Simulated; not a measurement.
# KTi2BiO6 and its K-free host: average intercalation voltage, by script

Aim: an average intercalation voltage, for KTi2BiO6 and its K-free host, run from a script.

The COD entry's cell or inner coordinates are ideal or old and differ from later refinements, so a difference from it is no clean test against experiment.

Computed with an electronic-structure code, driven from Python. The levels of theory stand in the script.

**The experiment to reproduce.**

A printed reference work, data compilation reports, for a bulk crystal of K at 293.15 K: lattice constant a 5.334 Å.

The results are compared with them further down.

### 1 The system

KTi2BiO6 Fm-3m: Symmetry: Fm-3m, No. 225, cubic system. The conventional cell has a = 7.857 Å, b = 7.857 Å, c = 7.857 Å, α = 90.00°, β = 90.00°, γ = 90.00°. Around K (site symmetry m-3m) lie 12 O at 2.78 Å. Ti (site symmetry -43m) is surrounded by 6 O at 1.96 Å. Bi (site symmetry m-3m) has 12 O at 2.78 Å as nearest neighbours. Only part of the 4 independent sites is listed.

K Im-3m: It takes space group Im-3m (No. 229, cubic). The conventional cell has a = 5.225 Å, b = 5.225 Å, c = 5.225 Å, α = 90.00°, β = 90.00°, γ = 90.00°.

Ti2BiO6 Fm-3m: The structure is cubic, space group Fm-3m (No. 225). Conventional cell: a = 7.857 Å, b = 7.857 Å, c = 7.857 Å, α = 90.00°, β = 90.00°, γ = 90.00°. Around Ti (site symmetry -43m) lie 6 O at 1.96 Å. Bi (site symmetry m-3m) has 12 O at 2.78 Å as nearest neighbours. O (site symmetry mmm) has 2 Ti at 1.96 Å and 2 Bi at 2.78 Å as nearest neighbours.

No structure file is read: the coordinates are typed or built in the script.

### 2 The code

Contents of voltage.py:

```python
"""Average voltage of Ti2BiO6 against K metal, after relaxing cells and atoms."""

from collections import Counter
import warnings

import dft as az
import numpy as np

PHASES = {
    "KTi2BiO6": (
        [[0.0, 3.928694, 3.928694], [3.928694, 0.0, 3.928694], [3.928694, 3.928694, 0.0]],
        [
            ("K", [0.0, 0.0, 0.0]),
            ("Ti", [0.25, 0.25, 0.25]),
            ("Ti", [0.75, 0.75, 0.75]),
            ("Bi", [0.5, 0.5, 0.5]),
            ("O", [0.5, 0.0, 0.0]),
            ("O", [0.0, 0.5, 0.5]),
            ("O", [0.0, 0.0, 0.5]),
            ("O", [0.5, 0.5, 0.0]),
            ("O", [0.0, 0.5, 0.0]),
            ("O", [0.5, 0.0, 0.5]),
        ],
    ),
    "K": (
        [[-2.6125, 2.6125, 2.6125], [2.6125, -2.6125, 2.6125], [2.6125, 2.6125, -2.6125]],
        [
            ("K", [0.0, 0.0, 0.0]),
        ],
    ),
}


def build(vectors, sites):
    crystal = az.Crystal(lattice=az.Lattice.of(vectors))
    for symbol, position in sites:
        crystal = crystal.atom(symbol, position)
    return crystal

ELEMENTS = {"K"}


def solve(name, crystal):
    calc = (
        crystal.calculation()
        .functional(az.Functional.PBESOL, dispersion="d3bjatm")
        .basis(31 * az.Ry)
        .scf(self_checks="high")
        .kpoints(spacing=0.39)  # sampling of the Brillouin zone
        .occupations("fermi_dirac", width=0.05)  # fractional filling near the Fermi level
        .band_table()
    )
    if "Ti" in crystal.species() and name not in ELEMENTS:
        calc = calc.hubbard("Ti", "d", u=4.4, j=0.9)
    calc = calc.relax(force_tolerance=0.01, cell=True)
    return calc.run(threads=1, backend="cpu")

def relaxed_twice(name, crystal):
    # the second pass draws mesh and plane waves anew for the relaxed cell
    first = solve(name, crystal)
    again = az.Crystal(lattice=az.Lattice.of(first.lattice.cell_ang))
    for site in first.report["lattice"]["sites"]:
        again = again.atom(site["symbol"], site["position_frac"])
    return solve(name, again)


def counts(outcome):
    return Counter(site.symbol for site in outcome.lattice.sites)


def gap_ev(outcome):
    # nan where the run reports no band edges: a metal, overlapping bands, or a gap that is small against the smearing
    edges = outcome.report.get("band_edges_ev")
    return edges[1] - edges[0] if edges else float("nan")

warnings.simplefilter("ignore", az.DeckWarning)

phases = {name: build(*cell) for name, cell in PHASES.items()}
# the host keeps the framework and loses every mobile ion
host = phases["KTi2BiO6"].resolved()
for site in phases["KTi2BiO6"].resolved().sites:
    if site.symbol == "K":
        host = host.vacancy("K", at=site.position)
phases["Ti2BiO6"] = host.resolved()

done = {}
for name, crystal in phases.items():
    done[name] = relaxed_twice(name, crystal)
    print(f"{name}: {done[name].report['energy_sigma0_ev']:.4f} eV, {len(done[name].lattice.sites)} atoms")

full, empty, metal = done["KTi2BiO6"], done["Ti2BiO6"], done["K"]
n = counts(full)["K"]
reaction = full.report["energy_sigma0_ev"] - empty.report["energy_sigma0_ev"] - n * metal.report["energy_sigma0_ev"] / len(metal.lattice.sites)
voltage = -reaction / n
v_full, v_empty = (abs(np.linalg.det(o.lattice.cell_ang)) for o in (full, empty))
print(f"average voltage {voltage:.3f} V for {n} K per cell")
print(f"cell volume {v_empty:.2f} -> {v_full:.2f} A^3 on insertion ({100 * (v_full / v_empty - 1):+.1f} %)")
```

### 3 The calls as engine input

The engine receives this input (first run):

```yaml
crystal:
  lattice:
    - [0.0, 3.928694, 3.928694]
    - [3.928694, 0.0, 3.928694]
    - [3.928694, 3.928694, 0.0]
  atoms:
    - { symbol: K, position: [0.0, 0.0, 0.0] }
    - { symbol: Ti, position: [0.25, 0.25, 0.25] }
    - { symbol: Ti, position: [0.75, 0.75, 0.75] }
    - { symbol: Bi, position: [0.5, 0.5, 0.5] }
    - { symbol: O, position: [0.5, 0.0, 0.0] }
    - { symbol: O, position: [0.0, 0.5, 0.5] }
    - { symbol: O, position: [0.0, 0.0, 0.5] }
    - { symbol: O, position: [0.5, 0.5, 0.0] }
    - { symbol: O, position: [0.0, 0.5, 0.0] }
    - { symbol: O, position: [0.5, 0.0, 0.5] }
basis:
  ecutwfc: 421.77648681281397
kpoints:
  mp_grid:
    kspacing: 0.39
hamiltonian:
  xc: pbesol
  dispersion: d3bjatm
  hubbard:
    - { species: Ti, l: d, u: 4.4, j: 0.9 }
scf:
  self_checks: high
  occupations:
    method: fermi_dirac
    width: 0.05
relax:
  f_tol: 0.01
  cell: {}
output:
  eigenvalues: true
```

### 4 Launch

Run with:

```sh
$ python voltage.py
```

Output:

```text
KTi2BiO6: -22076.0443 eV, 10 atoms
K: -1516.1585 eV, 1 atoms
Ti2BiO6: -20554.9670 eV, 9 atoms
average voltage 4.919 V for 1 K per cell
cell volume 112.46 -> 115.80 A^3 on insertion (+3.0 %)
```

Run time: 98 s. Hardware: 1 thread of Arm Neoverse V1, shared host; peak memory 0.58 GiB.

### 5 The runs side by side

One row for each of the 6 runs:

```
run               system  space group at the end  hamiltonian.hubbard  energy (eV/atom)  final volume (Å³/atom)  SCF cycles in all  CPU time (s)
  1  KTi2BiO6 (10 atoms)                   Fm-3m          a list of 1        -2207.6044                   11.58                 37            34
  2  KTi2BiO6 (10 atoms)                   Fm-3m          a list of 1        -2207.6044                   11.58                 14            12
  3           K (1 atom)                   Im-3m              not set        -1516.1585                   65.76                 22           2.7
  4           K (1 atom)                   Im-3m              not set        -1516.1585                   65.76                  9           1.1
  5    Ti2BiO6 (9 atoms)                   Fm-3m          a list of 1        -2283.8852                   12.50                 55            36
  6    Ti2BiO6 (9 atoms)                   Fm-3m          a list of 1        -2283.8852                   12.50                 17            11
```

Energies are extrapolated to zero smearing width, as in the script. Totals carry meaning only in balanced differences at one level of theory.

### 6 How the relaxation of run 3 went

The steps of the relaxation:

```
step  energy from step 1 (eV/cell)  largest force component (eV/Å)  pressure (GPa)  volume (Å³)
   1                        0.0000                          0.0000           -0.29        71.32
   2                       -0.0011                          0.0000           -0.26        70.71
   3                       -0.0054                          0.0000            0.04        65.12
   4                       -0.0054                          0.0000            0.00        65.76
   5                       -0.0054                          0.0000            0.00        65.76
```

Step 1 is the start. Step 5 repeats the geometry before it on a plane-wave basis chosen anew for that cell, so its energy need not be comparable with the rows above.

Lengths and angles in the start's conventional setting:

|  | before | after | change |
| --- | --- | --- | --- |
| a (Å) | 5.225 | 5.085 | -2.7 % |
| b (Å) | 5.225 | 5.085 | -2.7 % |
| c (Å) | 5.225 | 5.085 | -2.7 % |
| volume (Å³/atom) | 71.32 | 65.76 | -7.8 % |
| shortest distance (Å) | 4.525 | 4.404 | -2.7 % |
| space group (0.01 Å) | Im-3m | Im-3m | same |

The run keeps the 48 symmetry operations of the start, so it could not have lowered the symmetry.

### 7 The relaxation of run 6, step by step

Step by step:

| step | E - E(step 1) (eV/cell) | largest force component (eV/Å) | pressure (GPa) | volume (Å³) |
| --- | --- | --- | --- | --- |
| 1 | 0.0000 | 0.0000 | -0.01 | 112.46 |
| 2 | 0.0000 | 0.0000 | -0.01 | 112.46 |

Step 1 is the start. Step 2 repeats the geometry before it on a plane-wave basis chosen anew for that cell, so its energy need not be comparable with the rows above.

Lengths and angles in the start's conventional setting:

|  | before | after | change |
| --- | --- | --- | --- |
| a (Å) | 7.662 | 7.662 | 0.0 % |
| b (Å) | 7.662 | 7.662 | 0.0 % |
| c (Å) | 7.662 | 7.662 | 0.0 % |
| volume (Å³/atom) | 12.50 | 12.50 | 0.0 % |
| shortest distance (Å) | 1.916 | 1.916 | 0.0 % |
| space group (0.01 Å) | Fm-3m | Fm-3m | same |

The run keeps the 48 symmetry operations of the start, so it could not have lowered the symmetry.

### 8 What came out

```
     quantity  value
runs compared      6
```

**Reading.** Runs 5, 6: each has settings that are off on purpose, so what rests on them isn't a property of the system. The average voltage against K metal is 4.919 V for 1 K a cell, and insertion changes the volume by +3.0 %. Measured lattice constant a of K: 5.334 Å (293.15 K; a printed reference work, data compilation). This calculation gives 5.085 Å (-4.7 %). That is the cell relaxed with PBEsol+D3(BJ) with three-body term, without thermal expansion or zero-point motion. In run 3, the volume shrank by 7.8 % over 3 moves, and the space group stayed Im-3m. Reading the output:
- A cell here holds an odd number of electrons and is run without spin, so a magnetic state may lie lower.
- U, its shell and the double counting are chosen to explore, and aren't derived for this compound.
- For the metals among these cells the mesh is coarse, so their volumes and pressures are rough.
- A Hubbard U without spin forces both spins into the same orbitals, which can open a gap or pick a state that a spin-polarised run wouldn't.
- Spin-orbit coupling, which matters for elements this heavy, is left out.
- The emptied host keeps the framework's symmetry and may not be a stable phase; the voltage is an average over full removal at zero temperature. Mesh, spin state and self-interaction can shift such a voltage by tenths of a volt. It is a formal energy of removing every such ion; where the cations can't give all the electrons, the anions are oxidised, and no electrode works so.
